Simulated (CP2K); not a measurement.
# NO2 (nitrogen dioxide), step by step

We compute a series of 8 runs (UBLYP/DZVP-MOLOPT-SR-GTH, BLYP/DZVP-MOLOPT-SR-GTH) of NO2. The setting varied is the cutoff. 

Program for the calculation: CP2K 2026.2.

8 further runs of the same task are left out: 1 that didn't finish, 7 set aside as unsound or not needed.

**What is known from experiment.**

Nitrogen dioxide is a bent molecule. In the gas phase, a compiled structure gives an N–O bond length of 1.188 ± 0.005 Å and an O–N–O angle of 134.10 ± 0.25° [4].

Its compiled enthalpy of formation from the elements, for the ideal gas at 0 K, is 8.59 ± 0.2 kcal/mol [1]. At 298 K, reference works give 34.23 ± 0.5 kJ/mol [2] and 7.93 kcal/mol [3]. The second of these is about 33 kJ/mol, so the two differ by roughly 1 kJ/mol, more than the uncertainty attached to the first. The molar heat capacity of the gas at constant volume is listed as 6.9 cal/(mol K) at room temperature [8].

The first adiabatic ionisation energy is 9.586 ± 0.002 eV [6] and the electron affinity 2.273 eV [7], both compiled values. The gas-phase proton affinity is tabulated as 591.0 kJ/mol [5]. For the oxygen 1s level, a compilation of gas-phase photoelectron data gives a binding energy of 541.3 eV [11].

The permanent electric dipole moment is listed as 0.316 × 10⁻¹⁸ esu cm, and the mean polarisability volume as 30.2 × 10⁻²⁵ cm³ [9].

In the near infrared, the ν₁+3ν₃ combination band of the main isotopologue, ¹⁶O¹⁴N¹⁶O, is centred at 5984.7 cm⁻¹, a value quoted from earlier work [10]. The same band of ¹⁸O¹⁴N¹⁸O was first observed at 5854 cm⁻¹, with a Fourier-transform spectrometer coupled to an optical cavity that lengthens the absorption path [10]. That measurement was made at room temperature on a gas mixture at a total pressure of 8.2 mbar, prepared by oxygen exchange between NO₂ and H₂¹⁸O [10]. Replacing both oxygen atoms thus lowers the band centre by about 131 cm⁻¹. Because of anharmonicity, both centres lie below the corresponding sums of harmonic wavenumbers.

Sources

[1] a printed reference work, on enthalpies of formation of small gas molecules
[2] a printed reference work, on thermodynamic properties of minerals and nitrogen compounds
[3] a printed reference work, on thermochemical properties of nickel, niobium and nitrogen compounds
[4] a printed reference work, on bond lengths and angles of inorganic molecules
[5] a printed reference work, on gas-phase proton affinities and ionisation energies
[6] a printed reference work, on ionisation energies of gas-phase atoms and small molecules
[7] a printed reference work, on electron affinities and ionization of atoms and molecules
[8] a printed reference work, on kinetic theory and specific heats of gases
[9] a printed reference work, on physical properties of adsorbate gases and vapors
[10] "Experimental observation of the ν1+3ν3 combination bands of 16O14N18O and 18O14N18O in the near infrared spectral region" (2024, doi:10.1016/j.heliyon.2024.e24853)
[11] a printed reference work, on core-level binding energies from photoelectron spectroscopy

The runs below aren't set against these values.

### Step 1. The molecule

The species is NO2 (3 atoms), meant as a doublet with charge 0. SMILES: `[O]N=O`. The coordinates come from a GFN2-xTB relaxation.

Bond lengths: O1–N2 1.181 Å, N2–O3 1.181 Å. Angles: O1–N2–O3 137.9°.

### Step 2. Energy and forces at UBLYP/DZVP-MOLOPT-SR-GTH (core potential) (run 1)

gas.inp reads:

```
&FORCE_EVAL
  METHOD QUICKSTEP
  &DFT
    BASIS_SET_FILE_NAME BASIS_MOLOPT
    POTENTIAL_FILE_NAME GTH_POTENTIALS
    MULTIPLICITY 2
    LSD T
    ! Quickstep
    &QS
      METHOD GPW
      EPS_DEFAULT 1.0E-10
    &END QS
    &MGRID
      CUTOFF 350
      REL_CUTOFF 50
      NGRIDS 4
    &END MGRID
    ! no periodic images
    &POISSON
      PERIODIC NONE
      POISSON_SOLVER MULTIPOLE
    &END POISSON
    &SCF
      SCF_GUESS ATOMIC
      EPS_SCF 1.0E-06
      MAX_SCF 40
      &OT
        MINIMIZER DIIS
        PRECONDITIONER FULL_ALL
      &END OT
      &OUTER_SCF
        EPS_SCF 1.0E-06
        MAX_SCF 5
      &END OUTER_SCF
    &END SCF
    &XC
      &XC_FUNCTIONAL
        &GGA_X_B88
        &END GGA_X_B88
        &GGA_C_LYP
        &END GGA_C_LYP
      &END XC_FUNCTIONAL
    &END XC
    &PRINT
      &MOMENTS
        PERIODIC F
        REFERENCE COM
        MAX_MOMENT 1
      &END MOMENTS
      &MO_CUBES
        NLUMO 5
        NHOMO -1
        WRITE_CUBE F
      &END MO_CUBES
      &HIRSHFELD OFF
      &END HIRSHFELD
    &END PRINT
  &END DFT
  ! structure
  &SUBSYS
    &CELL
      ABC 7.4 9.2 7.3
      PERIODIC NONE
    &END CELL
    &COORD
      O      0.201690    -1.092400    -0.004860
      N     -0.247880    -0.008390    -0.136210
      O      0.046180     1.100790     0.141070
    &END COORD
    &TOPOLOGY
      &CENTER_COORDINATES
      &END CENTER_COORDINATES
    &END TOPOLOGY
    &KIND O
      BASIS_SET DZVP-MOLOPT-SR-GTH-q6
      POTENTIAL GTH-BLYP-q6
    &END KIND
    &KIND N
      BASIS_SET DZVP-MOLOPT-SR-GTH-q5
      POTENTIAL GTH-BLYP-q5
    &END KIND
  &END SUBSYS
  ! extra output
  &PRINT
    &FORCES ON
    &END FORCES
  &END PRINT
&END FORCE_EVAL

&GLOBAL
  PROJECT_NAME gas
  RUN_TYPE ENERGY_FORCE
  PRINT_LEVEL MEDIUM
&END GLOBAL
```

The run is started by

```console
OMP_NUM_THREADS=2 cp2k.psmp gas.inp > gas.out
```

The program printed:

```text
CP2K| version string:                                       CP2K version 2026.2
[...]
 GLOBAL| Method name                                                        CP2K
[...]
 GLOBAL| Run type                                                   ENERGY_FORCE
[...]
 DFT| Spin unrestricted (spin-polarized) Kohn-Sham calculation               UKS
 DFT| Multiplicity                                                             2
[...]
 DFT| Charge                                                                   0
[...]
 FUNCTIONAL| GGA_X_B88:
[...]
 FUNCTIONAL| GGA_C_LYP:
[...]
 QS| Method:                                                                 GPW
[...]
 QS| Density cutoff [a.u.]:                                                175.0
[...]
 QS| Relative density cutoff [a.u.]:                                        25.0
[...]
                             - Atoms:                                          3
[...]
                             - Spherical basis functions:                     39
[...]
 Number of electrons:                                                          9
[...]
     1 OT DIIS     0.15E+00    0.6     0.10732976       -40.4236039101 -4.04E+01
[...]
    31 OT DIIS     0.15E+00    0.6     0.00000099       -41.8333170098 -3.43E-10
  *** SCF run converged in    31 steps ***
[...]
  Overlap energy of the core charge distribution:               0.00000006047726
  Self energy of the core charge distribution:               -108.37074097965930
  Core Hamiltonian energy:                                     30.91874310857004
  Hartree energy:                                              44.99708990385069
  Exchange-correlation energy:                                 -9.37840910300454
  Total energy:                                               -41.83331700976585
[...]
  Dipole moment [Debye]
    X= -0.1858217E+00 Y= -0.5649115E-02 Z= -0.1020415E+00  Total=      0.2120709
[...]
 HOMO - LUMO gap [eV] :    3.971909
[...]
 ENERGY| Total FORCE_EVAL ( QS ) energy [hartree]            -41.833317009922780
 FORCES| Atomic forces [hartree/bohr]
 FORCES|   Atom     x               y               z               |f|
 FORCES|      1  2.52108331E-02 -5.33415727E-02  8.78360861E-03   5.96494867E-02
 FORCES|      2 -5.73023922E-02 -3.35593005E-03 -3.08617130E-02   6.51710960E-02
 FORCES|      3  2.00214851E-02  5.74649745E-02  1.40314735E-02   6.24497030E-02
 FORCES| Sum    -1.20700740E-02  7.67471710E-04 -8.04663093E-03
 FORCES| Total atomic force                                       1.45266641E-02
[...]
```

It took 22 s on 2 threads of Intel Xeon Platinum 8488C (Sapphire Rapids), shared host; peak memory 0.61 GiB.

### Step 3. The singlet cation: energy and gradient at BLYP/DZVP-MOLOPT-SR-GTH (core potential) (run 2)

gas.inp: that of step 2 with these lines changed.

```diff
@@ -1,3 +1,3 @@
 &FORCE_EVAL
-  METHOD QUICKSTEP
+  METHOD Quickstep
   &DFT
@@ -5,4 +5,3 @@
     POTENTIAL_FILE_NAME GTH_POTENTIALS
-    MULTIPLICITY 2
-    LSD T
+    CHARGE 1
     ! Quickstep
@@ -12,2 +11,3 @@
     &END QS
+    ! plane-wave cutoff in Ry
     &MGRID
@@ -17,3 +17,2 @@
     &END MGRID
-    ! no periodic images
     &POISSON
@@ -25,12 +24,14 @@
       EPS_SCF 1.0E-06
-      MAX_SCF 40
-      &OT
-        MINIMIZER DIIS
-        PRECONDITIONER FULL_ALL
-      &END OT
-      &OUTER_SCF
-        EPS_SCF 1.0E-06
-        MAX_SCF 5
-      &END OUTER_SCF
+      MAX_SCF 100
+      ADDED_MOS 10
+      &DIAGONALIZATION
+        ALGORITHM STANDARD
+      &END DIAGONALIZATION
+      &MIXING
+        METHOD PULAY_MIXING
+        ALPHA 0.4
+        NBUFFER 4
+      &END MIXING
     &END SCF
+    ! exchange and correlation
     &XC
@@ -49,7 +50,11 @@
       &END MOMENTS
-      &MO_CUBES
-        NLUMO 5
-        NHOMO -1
-        WRITE_CUBE F
-      &END MO_CUBES
+      &MO ON
+        ENERGIES T
+        OCCUPATION_NUMBERS T
+        NDIGITS 6
+        &EACH
+          QS_SCF 0
+        &END EACH
+        ADD_LAST NUMERIC
+      &END MO
       &HIRSHFELD OFF
@@ -60,2 +65,3 @@
   &SUBSYS
+    ! box in angstrom
     &CELL
@@ -82,3 +88,2 @@
   &END SUBSYS
-  ! extra output
   &PRINT
@@ -88,3 +93,2 @@
 &END FORCE_EVAL
-
 &GLOBAL
```

The run is started by

```console
OMP_NUM_THREADS=2 cp2k.psmp -i gas.inp > gas.out 2>&1
```

The program printed:

```text
CP2K| version string:                                       CP2K version 2026.2
[...]
 GLOBAL| Method name                                                        CP2K
[...]
 GLOBAL| Run type                                                   ENERGY_FORCE
[...]
 DFT| Spin restricted Kohn-Sham (RKS) calculation                            RKS
 DFT| Multiplicity                                                             1
[...]
 DFT| Charge                                                                   1
[...]
 FUNCTIONAL| GGA_X_B88:
[...]
 FUNCTIONAL| GGA_C_LYP:
[...]
 QS| Method:                                                                 GPW
[...]
 QS| Density cutoff [a.u.]:                                                175.0
[...]
 QS| Relative density cutoff [a.u.]:                                        25.0
[...]
                             - Atoms:                                          3
[...]
                             - Spherical basis functions:                     39
[...]
 Number of electrons:                                                         16
[...]
     1 NoMix/Diag. 0.40E+00    0.3     0.65227399       -41.0744779003 -4.11E+01
[...]
    32 Pulay/Diag. 0.40E+00    0.3     0.00000007       -41.4368962050 -1.29E-06
  *** SCF run converged in    32 steps ***
[...]
  Overlap energy of the core charge distribution:               0.00000006047726
  Self energy of the core charge distribution:               -108.37074097965930
  Core Hamiltonian energy:                                     30.00885524787474
  Hartree energy:                                              45.83279417326679
  Exchange-correlation energy:                                 -8.90780470696625
  Total energy:                                               -41.43689620500677
[...]
  Dipole moment [Debye]
    X= -0.3770135E+00 Y= -0.1188671E-01 Z= -0.2071009E+00  Total=      0.4303153
  Decoupling Energy:                                               0.1075913013
 ENERGY| Total FORCE_EVAL ( QS ) energy [hartree]            -41.436896331936566
 FORCES| Atomic forces [hartree/bohr]
 FORCES|   Atom     x               y               z               |f|
 FORCES|      1 -5.71875081E-02 -1.59943063E-03 -3.15881336E-02   6.53512007E-02
 FORCES|      2  1.02269808E-01  1.69936264E-03  5.70626312E-02   1.17124487E-01
 FORCES|      3 -5.58652212E-02  4.20798006E-04 -3.31756701E-02   6.49748036E-02
 FORCES| Sum    -1.07829209E-02  5.20730018E-04 -7.70117242E-03
 FORCES| Total atomic force                                       1.32608672E-02
[...]
```

It took 13 s on 2 threads of Intel Xeon Platinum 8488C (Sapphire Rapids), shared host; peak memory 0.65 GiB.

Runs 3 to 7 aren't shown in full; the table further down has their settings and results.

### Step 4. The singlet cation: energy and gradient at BLYP/DZVP-MOLOPT-SR-GTH (core potential) (run 8)

job.inp reads:

```
&GLOBAL
  PROJECT job
  RUN_TYPE ENERGY_FORCE
  PRINT_LEVEL MEDIUM
&END

&FORCE_EVAL
  METHOD QS
  &DFT
    BASIS_SET_FILE_NAME BASIS_MOLOPT
    POTENTIAL_FILE_NAME GTH_POTENTIALS
    CHARGE 1
    &QS
      METHOD GPW
      EPS_DEFAULT 1.0E-10
    &END
    &MGRID
      CUTOFF 800
      REL_CUTOFF 50
      NGRIDS 4
    &END
    &POISSON
      PERIODIC NONE
      POISSON_SOLVER MULTIPOLE
    &END
    &SCF
      SCF_GUESS ATOMIC
      EPS_SCF 1.0E-06
      MAX_SCF 100
      ADDED_MOS 10
      &DIAGONALIZATION
        ALGORITHM STANDARD
      &END
      &MIXING
        METHOD PULAY_MIXING
        ALPHA 0.4
        NBUFFER 4
      &END
    &END
    &XC
      &XC_FUNCTIONAL
        &GGA_X_B88
        &END
        &GGA_C_LYP
        &END
      &END
    &END
    &PRINT
      &MOMENTS
        PERIODIC F
        REFERENCE COM
        MAX_MOMENT 1
      &END
      &MO ON
        ENERGIES T
        OCCUPATION_NUMBERS T
        NDIGITS 6
        &EACH
          QS_SCF 0
        &END
        ADD_LAST NUMERIC
      &END
      &HIRSHFELD OFF
      &END
    &END
  &END
  &SUBSYS
    &CELL
      ABC 7.4 9.2 7.3
      PERIODIC NONE
    &END
    &COORD
      O      0.201690    -1.092400    -0.004860
      N     -0.247880    -0.008390    -0.136210
      O      0.046180     1.100790     0.141070
    &END
    &TOPOLOGY
      &CENTER_COORDINATES
      &END
    &END
    &KIND O
      BASIS_SET DZVP-MOLOPT-SR-GTH-q6
      POTENTIAL GTH-BLYP-q6
    &END
    &KIND N
      BASIS_SET DZVP-MOLOPT-SR-GTH-q5
      POTENTIAL GTH-BLYP-q5
    &END
  &END
  &PRINT
    &FORCES ON
    &END
  &END
&END
```

The run is started by

```console
OMP_NUM_THREADS=2 cp2k.psmp job.inp > job.out
```

The program printed:

```text
CP2K| version string:                                       CP2K version 2026.2
[...]
 GLOBAL| Method name                                                        CP2K
[...]
 GLOBAL| Run type                                                   ENERGY_FORCE
[...]
 DFT| Spin restricted Kohn-Sham (RKS) calculation                            RKS
 DFT| Multiplicity                                                             1
[...]
 DFT| Charge                                                                   1
[...]
 FUNCTIONAL| GGA_X_B88:
[...]
 FUNCTIONAL| GGA_C_LYP:
[...]
 QS| Method:                                                                 GPW
[...]
 QS| Density cutoff [a.u.]:                                                400.0
[...]
 QS| Relative density cutoff [a.u.]:                                        25.0
[...]
                             - Atoms:                                          3
[...]
                             - Spherical basis functions:                     39
[...]
 Number of electrons:                                                         16
[...]
     1 NoMix/Diag. 0.40E+00    1.5     0.65250021       -41.0745739674 -4.11E+01
[...]
    24 Pulay/Diag. 0.40E+00    1.7     0.00000016       -41.4370974863 -3.85E-06
  *** SCF run converged in    24 steps ***
[...]
  Overlap energy of the core charge distribution:               0.00000006047726
  Self energy of the core charge distribution:               -108.37074097965930
  Core Hamiltonian energy:                                     30.00997861672995
  Hartree energy:                                              45.83189360894980
  Exchange-correlation energy:                                 -8.90822879276421
  Total energy:                                               -41.43709748626650
[...]
  Dipole moment [Debye]
    X= -0.3773773E+00 Y= -0.1166734E-01 Z= -0.2071002E+00  Total=      0.4306277
  Decoupling Energy:                                               0.1075901479
 ENERGY| Total FORCE_EVAL ( QS ) energy [hartree]            -41.437097253187112
 FORCES| Atomic forces [hartree/bohr]
 FORCES|   Atom     x               y               z               |f|
 FORCES|      1 -4.80214572E-02 -9.29842330E-03 -2.68633443E-02   5.58046619E-02
 FORCES|      2  9.96147767E-02  2.29665831E-03  5.56018990E-02   1.14104994E-01
 FORCES|      3 -5.51353413E-02  6.04867253E-03 -2.91904219E-02   6.26783298E-02
 FORCES| Sum    -3.54202179E-03 -9.53092465E-04 -4.51867156E-04
 FORCES| Total atomic force                                       3.69573911E-03
[...]
```

Run time: 51 s. Hardware: 2 threads of Intel Xeon Platinum 8488C (Sapphire Rapids), shared host; peak memory 1.5 GiB.

### Step 5. All runs side by side

```csv
run,level,cutoff,iteration cap,partner,energy (Eh),HOMO energy (eV),LUMO energy (eV),wall time
1,UBLYP/DZVP-MOLOPT-SR-GTH (core potential),350,40,base,-41.833317,-5.99,-4.28,22 s
2,BLYP/DZVP-MOLOPT-SR-GTH (core potential),350,100,cation,-41.436896,-18.81,-15.59,13 s
3,UBLYP/DZVP-MOLOPT-SR-GTH (core potential),450,40,base,-41.833282,-5.99,-4.28,30 s
4,BLYP/DZVP-MOLOPT-SR-GTH (core potential),450,100,cation,-41.436895,-18.80,-15.59,15 s
5,UBLYP/DZVP-MOLOPT-SR-GTH (core potential),600,40,base,-41.833573,-5.99,-4.28,65 s
6,BLYP/DZVP-MOLOPT-SR-GTH (core potential),600,100,cation,-41.437193,-18.81,-15.59,35 s
7,UBLYP/DZVP-MOLOPT-SR-GTH (core potential),800,40,base,-41.833481,-5.99,-4.28,1.8 min
8,BLYP/DZVP-MOLOPT-SR-GTH (core potential),800,100,cation,-41.437097,-18.80,-15.59,51 s
```

Convergence of the total energy of doublet NO2 with the cutoff, against the last point:

```csv
cutoff,from the last (mEh),wall time
350 Ry,+0.164,22 s
450 Ry,+0.198,30 s
600 Ry,-0.092,65 s
800 Ry,+0.000,1.8 min
```

Convergence of the LUMO energy (lowest over α and β) of doublet NO2 with the cutoff, against the last point:

```csv
cutoff,from the last (eV),wall time
350 Ry,+0.0078,22 s
450 Ry,+0.0002,30 s
600 Ry,+0.0034,65 s
800 Ry,+0.0000,1.8 min
```

### Step 6. What came out

| quantity | value |
| --- | --- |
| singlet cation, run 8: total energy | -41.43710 Eh |
| singlet cation, run 8: HOMO energy | -18.80 eV |
| singlet cation, run 8: LUMO energy | -15.59 eV |
| singlet cation, run 8: HOMO–LUMO gap | 3.21 eV |
| singlet cation, run 8: largest force on an atom | 5.868 eV/Å |
| vertical ionisation energy (to the singlet cation) (run 1, cutoff 350) | 10.787 eV |
| vertical ionisation energy (to the singlet cation) (run 3, cutoff 450) | 10.786 eV |
| vertical ionisation energy (to the singlet cation) (run 5, cutoff 600) | 10.786 eV |
| vertical ionisation energy (to the singlet cation) (run 7, cutoff 800) | 10.786 eV |

For the total energy of doublet NO2 to stay within 0.1 mEh of the last point, 600 Ry is the first point of the series from which all later ones do (65 s against 1.8 min). For the LUMO energy (lowest over α and β) of doublet NO2 to stay within 0.005 eV of the last point, 450 Ry is the first point of the series from which all later ones do (30 s against 1.8 min). All runs together took 5.6 min, the longest 1.8 min.
